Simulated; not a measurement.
# LiCl: a jump of Na, part 2 of 3

Aim: the barrier when interstitial Na hops to an equivalent place in LiCl, in a supercell of 16 host sites with charge +1. The ends are relaxed and joined by a climbing-image nudged elastic band.

DFT PBE, scalar-relativistic, plane waves, PAW. The steps go on from the part before.

**6. Changed: ecutrho_ratio 12, mixing.algorithm broyden, mixing.beta 0.1**

input.yaml

```yaml
crystal:
  lattice:
    - [0.0, 5.1489337285, -5.1489337285]
    - [5.1489337285, 5.1489337285, 0.0]
    - [5.1489337285, 0.0, -5.1489337285]
  atoms:
    - { symbol: Li, position: [0.5, 0.5, 0.0] }
    - { symbol: Li, position: [0.5, 0.0, 0.0] }
    - { symbol: Li, position: [1.0, 0.5, 0.0] }
    - { symbol: Li, position: [1.0, 0.0, 0.0] }
    - { symbol: Li, position: [0.5, 0.5, 0.5] }
    - { symbol: Li, position: [0.5, 0.0, 0.5] }
    - { symbol: Li, position: [1.0, 0.5, 0.5] }
    - { symbol: Li, position: [1.0, 0.0, 0.5] }
    - { symbol: Cl, position: [0.25, 0.75, 0.25] }
    - { symbol: Cl, position: [0.25, 0.25, 0.25] }
    - { symbol: Cl, position: [0.75, 0.75, 0.25] }
    - { symbol: Cl, position: [0.75, 0.25, 0.25] }
    - { symbol: Cl, position: [0.25, 0.75, 0.75] }
    - { symbol: Cl, position: [0.25, 0.25, 0.75] }
    - { symbol: Cl, position: [0.75, 0.75, 0.75] }
    - { symbol: Cl, position: [0.75, 0.25, 0.75] }
    - { symbol: Na, position: [0.8586833415, 0.3726601016, 0.8873706742] }
total_charge: 1
basis:
  ecutwfc: 420
  xc_grid: 2
  ecutrho_ratio: 12
kpoints:
  mp_grid: { grid: [2, 2, 2], shift: [0.0, 0.0, 0.0] }
hamiltonian:
  xc: pbe
scf:
  occupations: { method: gaussian, width: 0.02 }
  mixing: { algorithm: broyden, beta: 0.1 }
output:
  forces: true
  eigenvalues: true
relax:
  adjacent_minimum: "off"
  f_tol: 0.02
  max_steps: 60
```

On the command line:

```console
> dft run input.yaml --threads 4 --pin off --max-ram 8192MiB --backend cpu --events-out ev --progress --plain --runs-dir out
```

Log:

```text
Warning: RAYON_NUM_THREADS=4 ignored (pool sized by the plan → 4); use --threads N
Engine: dft, aarch64-unknown-linux-gnu
Pseudopotentials: kind: paw
Pseudopotential: Li, paw, valence charge 3, recommended cutoff 420 eV (normal), Li.paw
Pseudopotential: Cl, paw, valence charge 7, recommended cutoff 420 eV (normal), Cl.paw
Pseudopotential: Na, paw, valence charge 9, recommended cutoff 420 eV (normal), Na.paw
Functional definition: PBE
  parameter kappa = 0.804
  parameter beta = 0.06672455060314922
  exchange = pbe_x(kappa = kappa, mu = beta*pi^2/3)
  correlation = pbe_c(beta = beta)
Crystal: 17 atoms, lattice volume = 273.012 Å³
Basis set: ecut = 420 eV, 5329 PW (Γ), exchange–correlation on 180×180×180 points (8 copies of the dense FFT grid, shifted against one another)
Bands: 61, of which v1, the nominal top of the filled ones, is band 44 counted from 1 (43 counted from 0)
Symmetry: 1 space group operations
Space group: P1 (ITA 1), of the structure as read, at distance tolerance 6.5e-5 Å
k-points: 8
Non-local potential: Li, projectors of the file, l = 0: 3, l = 1: 2, l = 2: 1
Non-local potential: Cl, projectors of the file, l = 0: 2, l = 1: 2, l = 2: 2
Non-local potential: Na, projectors of the file, l = 0: 3, l = 1: 2, l = 2: 1
PAW form: soft (Blöchl's): semilocal exchange-correlation on the pseudo side does not see the compensation charge
PAW one-centre angular grid: Li, 110 points (default); XC on 64 Gauss nodes
PAW one-centre angular grid: Cl, 110 points (default); XC on 64 Gauss nodes
PAW one-centre angular grid: Na, 110 points (default); XC on 64 Gauss nodes
Initial density: superposition of atomic densities (neutral atoms scaled as one to the charged cell's electrons: chi_scale 0, normalization atom), corrected by the library's trained network
Initial wavefunctions: pseudopotential atomic-orbital guess
Functional: x = pbe(κ = 0.804, μ = 0.2195149727645171), c = pbe(β = 0.06672455060314922)
SCF iter   1: F=—  HF=-11791.420416 eV  |F-HF|=—  |Δ(HF+E_count)|=         —  Δρ=1.26e-2  dr2=5.89e-1  ethr=1.77e-3  ⟨swp⟩=9.9  Hψ=2590  notcnv=0  defer=25
preconditioner: auto → Resta (q_TF=auto, 2.259 Å⁻¹)  ε∞=2.9  [insulator: Δε(μ)=5.856 eV  Ē_g=13.014 eV  σ=0.020 eV  W_gap=1.00  n_scr=58 (ndim 8)  ℏωp=18.0 eV  f_vac=0.000  D(μ)=0.00/eV (n_scr^D=0)  ε∞_Penn≈2.9]
SCF iter   2: F=—  HF=-11791.362561 eV  |F-HF|=—  |Δ(HF+E_count)|=   5.79e-2  Δρ=1.06e-2  dr2=4.51e-1  ethr=6.70e-4  ⟨swp⟩=1.0  Hψ=568  notcnv=0  defer=39  κ⁻¹=1.0e0(r=1)
SCF iter   3: F=—  HF=-11791.203191 eV  |F-HF|=—  |Δ(HF+E_count)|=   1.59e-1  Δρ=2.85e-3  dr2=2.22e-2  ethr=5.13e-4  ⟨swp⟩=3.5  Hψ=875  notcnv=0  defer=41  κ⁻¹=2.4e-3(r=2)
SCF iter   4: F=—  HF=-11791.201627 eV  |F-HF|=—  |Δ(HF+E_count)|=   1.56e-3  Δρ=2.65e-3  dr2=1.72e-2  ethr=2.52e-5  ⟨swp⟩=2.0  Hψ=443  notcnv=0  defer=80  κ⁻¹=4.7e-4(r=3)
SCF iter   5: F=—  HF=-11791.196122 eV  |F-HF|=—  |Δ(HF+E_count)|=   5.50e-3  Δρ=5.58e-4  dr2=8.06e-4  ethr=1.95e-5  ⟨swp⟩=2.0  Hψ=808  notcnv=0  defer=80  κ⁻¹=1.5e-5(r=4)
SCF iter   6: F=—  HF=-11791.196179 eV  |F-HF|=—  |Δ(HF+E_count)|=   5.65e-5  Δρ=5.33e-4  dr2=4.66e-4  ethr=9.16e-7  ⟨swp⟩=2.0  Hψ=659  notcnv=0  defer=84  κ⁻¹=7.7e-6(r=5)
SCF iter   7: F=—  HF=-11791.196249 eV  |F-HF|=—  |Δ(HF+E_count)|=   7.05e-5  Δρ=1.96e-4  dr2=8.75e-5  ethr=5.29e-7  ⟨swp⟩=2.0  Hψ=750  notcnv=0  defer=84  κ⁻¹=2.6e-7(r=6)
SCF iter   8: F=—  HF=-11791.196246 eV  |F-HF|=—  |Δ(HF+E_count)|=   3.70e-6  Δρ=1.81e-4  dr2=7.72e-5  ethr=9.94e-8  ⟨swp⟩=1.0  Hψ=404  notcnv=0  defer=84  κ⁻¹=2.5e-7(r=7)
SCF iter   9: F=-11791.196246 eV  HF=-11791.196245 eV  |F-HF|=9.37e-7  |Δ(HF+E_count)|=   9.73e-7  Δρ=3.86e-5  dr2=1.91e-6  ethr=1.14e-8  ⟨swp⟩=17.4  Hψ=3196  notcnv=0
SCF 1 converged in 9 iterations: F = -11791.196246 eV  dr2 = 1.91e-6
relax step   1: F+E_penalty+E_count = -11791.19624562 eV  Δ(F+E_penalty+E_count) = +0.000e0 eV  max|allowed force component| = 1.663e0 eV/Å  Δτ_max = 0.0000 Å  (9 SCF iters, dr2 threshold 1.00e-5 eV, accepted)
Initial density: handed on by an earlier stage of this run
Initial wavefunctions: those handed on with the density
iter 1 solved again at ethr=1.84e-4 eV; its pass at ethr=3.10e-3 eV (dr2=1.62e-1 eV) is discarded
SCF iter   1: F=—  HF=-11792.399938 eV  |F-HF|=—  |Δ(HF+E_count)|=         —  Δρ=1.12e-2  dr2=1.59e-1  ethr=1.84e-4  ⟨swp⟩=2.1  Hψ=1713  notcnv=0  defer=75
preconditioner: auto → Resta (q_TF=auto, 2.259 Å⁻¹)  ε∞=2.9  [insulator: Δε(μ)=6.295 eV  Ē_g=12.996 eV  σ=0.020 eV  W_gap=1.00  n_scr=58 (ndim 8)  ℏωp=18.0 eV  f_vac=0.000  D(μ)=0.00/eV (n_scr^D=0)  ε∞_Penn≈2.9]
SCF iter   2: F=—  HF=-11792.408084 eV  |F-HF|=—  |Δ(HF+E_count)|=   8.15e-3  Δρ=1.01e-2  dr2=1.31e-1  ethr=1.81e-4  ⟨swp⟩=1.0  Hψ=413  notcnv=0  defer=75  κ⁻¹=1.0e0(r=1)
SCF iter   3: F=—  HF=-11792.454704 eV  |F-HF|=—  |Δ(HF+E_count)|=   4.66e-2  Δρ=1.47e-3  dr2=6.96e-3  ethr=1.49e-4  ⟨swp⟩=2.6  Hψ=675  notcnv=0  defer=75  κ⁻¹=4.7e-5(r=2)
SCF iter   4: F=—  HF=-11792.454050 eV  |F-HF|=—  |Δ(HF+E_count)|=   6.55e-4  Δρ=9.29e-4  dr2=2.57e-3  ethr=7.91e-6  ⟨swp⟩=1.4  Hψ=523  notcnv=0  defer=75  κ⁻¹=2.9e-5(r=3)
SCF iter   5: F=—  HF=-11792.454255 eV  |F-HF|=—  |Δ(HF+E_count)|=   2.05e-4  Δρ=3.99e-4  dr2=2.37e-4  ethr=2.92e-6  ⟨swp⟩=2.0  Hψ=635  notcnv=0  defer=75  κ⁻¹=1.4e-5(r=4)
SCF iter   6: F=—  HF=-11792.454416 eV  |F-HF|=—  |Δ(HF+E_count)|=   1.61e-4  Δρ=1.67e-4  dr2=9.06e-5  ethr=2.69e-7  ⟨swp⟩=2.2  Hψ=670  notcnv=0  defer=75  κ⁻¹=6.5e-6(r=5)
SCF iter   7: F=-11792.454450 eV  HF=-11792.454449 eV  |F-HF|=5.87e-7  |Δ(HF+E_count)|=   3.31e-5  Δρ=6.80e-5  dr2=1.02e-5  ethr=1.03e-7  ⟨swp⟩=21.4  Hψ=3051  notcnv=0
SCF 2 converged in 7 iterations: F = -11792.454450 eV  dr2 = 1.02e-5
relax step   2: F+E_penalty+E_count = -11792.45444969 eV  Δ(F+E_penalty+E_count) = -1.258e0 eV  max|allowed force component| = 6.767e-1 eV/Å  Δτ_max = 0.1574 Å  (7 SCF iters, dr2 threshold 1.00e-4 eV, accepted)
SCF iter   1: F=—  HF=-11793.061387 eV  |F-HF|=—  |Δ(HF+E_count)|=         —  Δρ=1.19e-2  dr2=5.00e-1  ethr=1.51e-3  ⟨swp⟩=4.1  Hψ=1128  notcnv=0  defer=75
preconditioner: auto → Resta (q_TF=auto, 2.259 Å⁻¹)  ε∞=2.9  [insulator: Δε(μ)=6.086 eV  Ē_g=12.932 eV  σ=0.020 eV  W_gap=1.00  n_scr=58 (ndim 8)  ℏωp=18.0 eV  f_vac=0.000  D(μ)=0.00/eV (n_scr^D=0)  ε∞_Penn≈2.9]
SCF iter   2: F=—  HF=-11793.035678 eV  |F-HF|=—  |Δ(HF+E_count)|=   2.57e-2  Δρ=1.06e-2  dr2=3.84e-1  ethr=5.68e-4  ⟨swp⟩=1.0  Hψ=568  notcnv=0  defer=75  κ⁻¹=1.0e0(r=1)
SCF iter   3: F=—  HF=-11792.978281 eV  |F-HF|=—  |Δ(HF+E_count)|=   5.74e-2  Δρ=3.37e-3  dr2=2.12e-2  ethr=4.37e-4  ⟨swp⟩=2.9  Hψ=711  notcnv=0  defer=75  κ⁻¹=8.6e-4(r=2)
SCF iter   4: F=—  HF=-11792.978476 eV  |F-HF|=—  |Δ(HF+E_count)|=   1.95e-4  Δρ=3.05e-3  dr2=1.80e-2  ethr=2.41e-5  ⟨swp⟩=1.5  Hψ=495  notcnv=0  defer=75  κ⁻¹=3.6e-4(r=3)
SCF iter   5: F=—  HF=-11792.979593 eV  |F-HF|=—  |Δ(HF+E_count)|=   1.12e-3  Δρ=5.42e-4  dr2=6.63e-4  ethr=2.04e-5  ⟨swp⟩=3.0  Hψ=818  notcnv=0  defer=75  κ⁻¹=1.7e-5(r=4)
SCF iter   6: F=—  HF=-11792.979575 eV  |F-HF|=—  |Δ(HF+E_count)|=   1.87e-5  Δρ=4.30e-4  dr2=2.85e-4  ethr=7.53e-7  ⟨swp⟩=2.0  Hψ=596  notcnv=0  defer=75  κ⁻¹=6.4e-6(r=5)
SCF iter   7: F=—  HF=-11792.979818 eV  |F-HF|=—  |Δ(HF+E_count)|=   2.44e-4  Δρ=8.65e-5  dr2=2.46e-5  ethr=3.24e-7  ⟨swp⟩=2.0  Hψ=724  notcnv=0  defer=75  κ⁻¹=8.7e-8(r=6)
SCF iter   8: F=-11792.979809 eV  HF=-11792.979817 eV  |F-HF|=8.02e-6  |Δ(HF+E_count)|=   1.48e-6  Δρ=8.20e-5  dr2=2.15e-5  ethr=2.80e-8  ⟨swp⟩=15.8  Hψ=2321  notcnv=0
SCF 3 converged in 8 iterations: F = -11792.979809 eV  dr2 = 2.15e-5
relax step   3: F+E_penalty+E_count = -11792.97980888 eV  Δ(F+E_penalty+E_count) = -5.254e-1 eV  max|allowed force component| = 2.473e-1 eV/Å  Δτ_max = 0.1954 Å  (8 SCF iters, dr2 threshold 2.86e-5 eV, accepted)
[... 11 lines left out ...]
relax step   4: F+E_penalty+E_count = -11793.11010931 eV  Δ(F+E_penalty+E_count) = -1.303e-1 eV  max|allowed force component| = 1.020e-1 eV/Å  Δτ_max = 0.1295 Å  (9 SCF iters, dr2 threshold 8.17e-6 eV, accepted)
[... 10 lines left out ...]
relax step   5: F+E_penalty+E_count = -11793.13245482 eV  Δ(F+E_penalty+E_count) = -2.235e-2 eV  max|allowed force component| = 1.748e-2 eV/Å  Δτ_max = 0.0597 Å  (8 SCF iters, dr2 threshold 1.39e-6 eV, accepted)
iter 1 solved again at ethr=6.48e-10 eV; its pass at ethr=3.10e-3 eV (dr2=5.70e-7 eV) is discarded
SCF iter   1: F=—  HF=-11793.132455 eV  |F-HF|=—  |Δ(HF+E_count)|=         —  Δρ=1.61e-5  dr2=5.70e-7  ethr=6.48e-10  ⟨swp⟩=1.0  Hψ=1200  notcnv=0
preconditioner: auto → Resta (q_TF=auto, 2.259 Å⁻¹)  ε∞=2.9  [insulator: Δε(μ)=6.043 eV  Ē_g=12.933 eV  σ=0.020 eV  W_gap=1.00  n_scr=58 (ndim 8)  ℏωp=18.0 eV  f_vac=0.000  D(μ)=0.00/eV (n_scr^D=0)  ε∞_Penn≈2.9]
SCF iter   2: F=—  HF=-11793.132455 eV  |F-HF|=—  |Δ(HF+E_count)|=   5.63e-8  Δρ=1.45e-5  dr2=4.60e-7  ethr=6.48e-10  ⟨swp⟩=1.0  Hψ=416  notcnv=0  κ⁻¹=1.0e0(r=1)
SCF iter   3: F=-11793.132455 eV  HF=-11793.132455 eV  |F-HF|=2.96e-8  |Δ(HF+E_count)|=   3.42e-7  Δρ=4.10e-6  dr2=6.21e-8  ethr=1.14e-10  ⟨swp⟩=3.0  Hψ=1712  notcnv=0
SCF 6 converged in 3 iterations: F = -11793.132455 eV  dr2 = 6.21e-8
relax step   6: F+E_penalty+E_count = -11793.13245496 eV  Δ(F+E_penalty+E_count) = -1.414e-7 eV  max|allowed force component| = 1.758e-2 eV/Å  Δτ_max = 0.0000 Å  (3 SCF iters, accepted)
SCF converged after 3 iterations
Stability not checked: this state was not tested for a lower state beside it, because the mixer in use, unlike msr1, does not test its closes by its own steps (another_mixer; see scf.mixing.algorithm and scf.lower_state_search)
Free energy (F): -11793.132455 eV
Harris-Foulkes:  -11793.132455 eV  (|F-HF|=2.96e-8)
Internal energy: -11793.132455 eV  (E = F + TS)
E sigma→0 (E₀):  -11793.132455 eV
Fermi energy:    5.153224 eV
--- Per-component energies (eV) ---
  E_band       = -998.847023
  E_kinetic    = 1590.590963
  E_local      = -3989.520285  (includes V_loc(G=0)·N_el)
  E_nonlocal   = 77.953291
  E_hartree    = 1289.790066
  E_xc         = -984.154719
  E_vxc        = -1140.265811  (∫ρ·V_xc dr)
  E_paw        = -5706.474600  (= ΣΔE_a)
  E_vpaw       = -117.184252  (= ΣTr[D̂ρ^β])
  E_aug_tail   = 0.000005  (compensation charges beyond the density's cutoff)
  E_ewald      = -4071.317176
  E_smearing   = -0.000000  (= −TS)
  E_closure    = 0.000000  (closes the sum)
  E_deformation_potential = 12.097882  (in the stress; not in F)
  Σ components = -11793.132455   (vs F -11793.132455, Δ=0.00e0)
--- Forces (eV/Å), atoms counted from 1 ---
  atom   1  Li    -0.00152473     0.00106987    -0.00177230
  atom   2  Li    -0.00347771     0.00302596     0.00412370
  atom   3  Li     0.00076307     0.00034177    -0.00045140
  atom   4  Li     0.00075988    -0.00015550     0.00065105
  atom   5  Li    -0.00307390    -0.00433305    -0.00335851
  atom   6  Li     0.00419667     0.00284367    -0.00357874
  atom   7  Li    -0.00119090     0.00119930     0.00133042
  atom   8  Li     0.00393725    -0.00426125     0.00369993
  atom   9  Cl     0.00503805     0.00457977    -0.00360065
  atom  10  Cl    -0.00527495    -0.00612721    -0.00473123
  atom  11  Cl     0.00633437    -0.00626121     0.00677191
  atom  12  Cl     0.01637187    -0.01701268    -0.01648291
  atom  13  Cl    -0.00310432     0.00355128     0.00441028
  atom  14  Cl    -0.01692864     0.01627219    -0.01757877
  atom  15  Cl     0.01702783     0.01585868     0.01638495
  atom  16  Cl    -0.01603525    -0.01719459     0.01591481
  atom  17  Na    -0.00383071     0.00662291    -0.00174073
  max |Σ_I F_I| component: 1.99e-5 eV/Å
--- Band table (eV; the first three rows and the last of 8) ---
  k-point 0: bands = ["-46.9009", "-41.5558", "-41.5471", "-41.5425", "-41.5395", "-40.9457", "-40.9440", "-40.9423", "-40.9405", "-18.8824", "-18.8809", "-18.8803", "-11.3192", "-10.8134", "-10.8083", "-10.7989", "-10.7389", "-10.3842", "-10.3803", "-10.3779", "-1.0245", "-0.7239", "-0.7072", "-0.7067", "-0.6321", "-0.6303", "-0.6296", "0.8851", "0.8866", "0.8903", "1.0494", "1.0528", "1.0549", "1.6692", "1.6704", "1.6722", "1.8096", "1.8100", "1.9447", "1.9452", "1.9465", "2.1245", "2.1291", "2.1317", "8.1748", "8.4942", "8.9058", "8.9066", "8.9073", "9.5436", "9.5541", "9.5592", "10.3184", "10.3201", "10.7214", "11.3853", "11.3861", "11.6188", "11.6242", "11.6354", "11.7336"]
  k-point 1: bands = ["-46.9009", "-41.5558", "-41.5471", "-41.5425", "-41.5395", "-40.9453", "-40.9443", "-40.9423", "-40.9405", "-18.8824", "-18.8809", "-18.8803", "-11.1153", "-11.0187", "-10.7800", "-10.7691", "-10.6955", "-10.4600", "-10.4223", "-10.4172", "-0.6424", "-0.3846", "-0.3498", "-0.3434", "-0.2780", "-0.2757", "0.3483", "0.4684", "0.6176", "0.6690", "0.6827", "0.9533", "0.9540", "1.1288", "1.2655", "1.2686", "1.2742", "1.3765", "1.3801", "1.6639", "1.9367", "1.9369", "2.0392", "2.0460", "9.0067", "9.2326", "9.5293", "9.7938", "9.8013", "10.1310", "10.2819", "10.2854", "11.3566", "11.3611", "11.5928", "11.5974", "11.6988", "11.8815", "12.5150", "12.5199", "12.5770"]
  k-point 2: bands = ["-46.9009", "-41.5558", "-41.5471", "-41.5425", "-41.5395", "-40.9456", "-40.9439", "-40.9424", "-40.9405", "-18.8824", "-18.8810", "-18.8803", "-11.1182", "-11.0133", "-10.7850", "-10.7710", "-10.6910", "-10.4635", "-10.4215", "-10.4145", "-0.6457", "-0.3846", "-0.3536", "-0.3456", "-0.2746", "-0.2725", "0.3567", "0.4665", "0.6192", "0.6667", "0.6839", "0.9570", "0.9576", "1.1231", "1.2583", "1.2643", "1.2704", "1.3797", "1.3848", "1.6666", "1.9332", "1.9332", "2.0413", "2.0501", "9.0092", "9.2312", "9.5219", "9.7946", "9.8051", "10.1299", "10.2758", "10.2811", "11.3602", "11.3654", "11.5959", "11.6011", "11.6981", "11.8841", "12.5098", "12.5146", "12.5839"]
  k-point 7: bands = ["-46.9009", "-41.5558", "-41.5471", "-41.5425", "-41.5395", "-40.9455", "-40.9440", "-40.9424", "-40.9405", "-18.8824", "-18.8809", "-18.8803", "-11.1165", "-11.0166", "-10.7824", "-10.7694", "-10.6937", "-10.4614", "-10.4222", "-10.4159", "-0.6437", "-0.3846", "-0.3516", "-0.3438", "-0.2769", "-0.2743", "0.3516", "0.4677", "0.6179", "0.6679", "0.6837", "0.9546", "0.9554", "1.1266", "1.2629", "1.2668", "1.2728", "1.3775", "1.3820", "1.6649", "1.9353", "1.9355", "2.0398", "2.0478", "9.0077", "9.2320", "9.5263", "9.7937", "9.8033", "10.1306", "10.2794", "10.2838", "11.3579", "11.3628", "11.5941", "11.5989", "11.6989", "11.8826", "12.5125", "12.5183", "12.5805"]
--- Relaxed structure (6 steps of the walk, 6 accepted, 0 SCFs on fresh bases) ---
  F+E_penalty+E_count = -11793.13245496 eV   max|allowed force component| = 1.758e-2 eV/Å
  atoms:
    - { symbol: Li, position: [0.4307376721888788, 0.5232008778412875, 0.02301867324856599] }
    - { symbol: Li, position: [0.5013380182767772, 0.001901588213979788, -0.005443657335821056] }
    - { symbol: Li, position: [1.02202663714209, 0.521838005923264, 0.022066253398295932] }
    - { symbol: Li, position: [1.0225697017566213, -0.06716578874703522, 0.022339686188334706] }
    - { symbol: Li, position: [0.5012911546460149, 0.4938747170565556, 0.50253775498687] }
    - { symbol: Li, position: [0.5013329853211583, 0.0019276070110951782, 0.5024694369759934] }
    - { symbol: Li, position: [1.021722646743068, 0.521612346239826, 0.43491231990357565] }
    - { symbol: Li, position: [0.9932969323008417, 0.0018504732926268863, 0.5025709579602519] }
    - { symbol: Cl, position: [0.2500297549210977, 0.750436633075746, 0.25117702008783493] }
    - { symbol: Cl, position: [0.24999454496571158, 0.24843888557886395, 0.25093371791265573] }
    - { symbol: Cl, position: [0.7486889879314292, 0.7501835515713043, 0.2506873374976025] }
    - { symbol: Cl, position: [0.7391131451402995, 0.23980591500605353, 0.2809387605341369] }
    - { symbol: Cl, position: [0.2500845111045046, 0.7505667977153894, 0.7483383013455579] }
    - { symbol: Cl, position: [0.27611080781112074, 0.24083621034395553, 0.7416867484409926] }
    - { symbol: Cl, position: [0.7394649201181341, 0.7786500483497613, 0.7410762562190164] }
    - { symbol: Cl, position: [0.7392663818112257, 0.24004419755217687, 0.7406531151241025] }
    - { symbol: Na, position: [0.8716145393210274, 0.3746580355751501, 0.8774079917120347] }
```

Wall time 18 s (4 threads of Arm Neoverse V2, shared host); peak memory 1.2 GiB.

| run | ending | energy change | gap (eV) | force (eV/Å) | cycles | time |
| --- | --- | --- | --- | --- | --- | --- |
| step 4 | converged | 0 | 6.04 | 0.03 | - | 10 s |
| variant | converged | 0.0 meV/atom | 6.04 | 0.03 | - | 18 s |

Changing the numerical grids and mixing hardly moves the energy: 0.0 meV/atom.

(Part 2 of 3 ends here.)
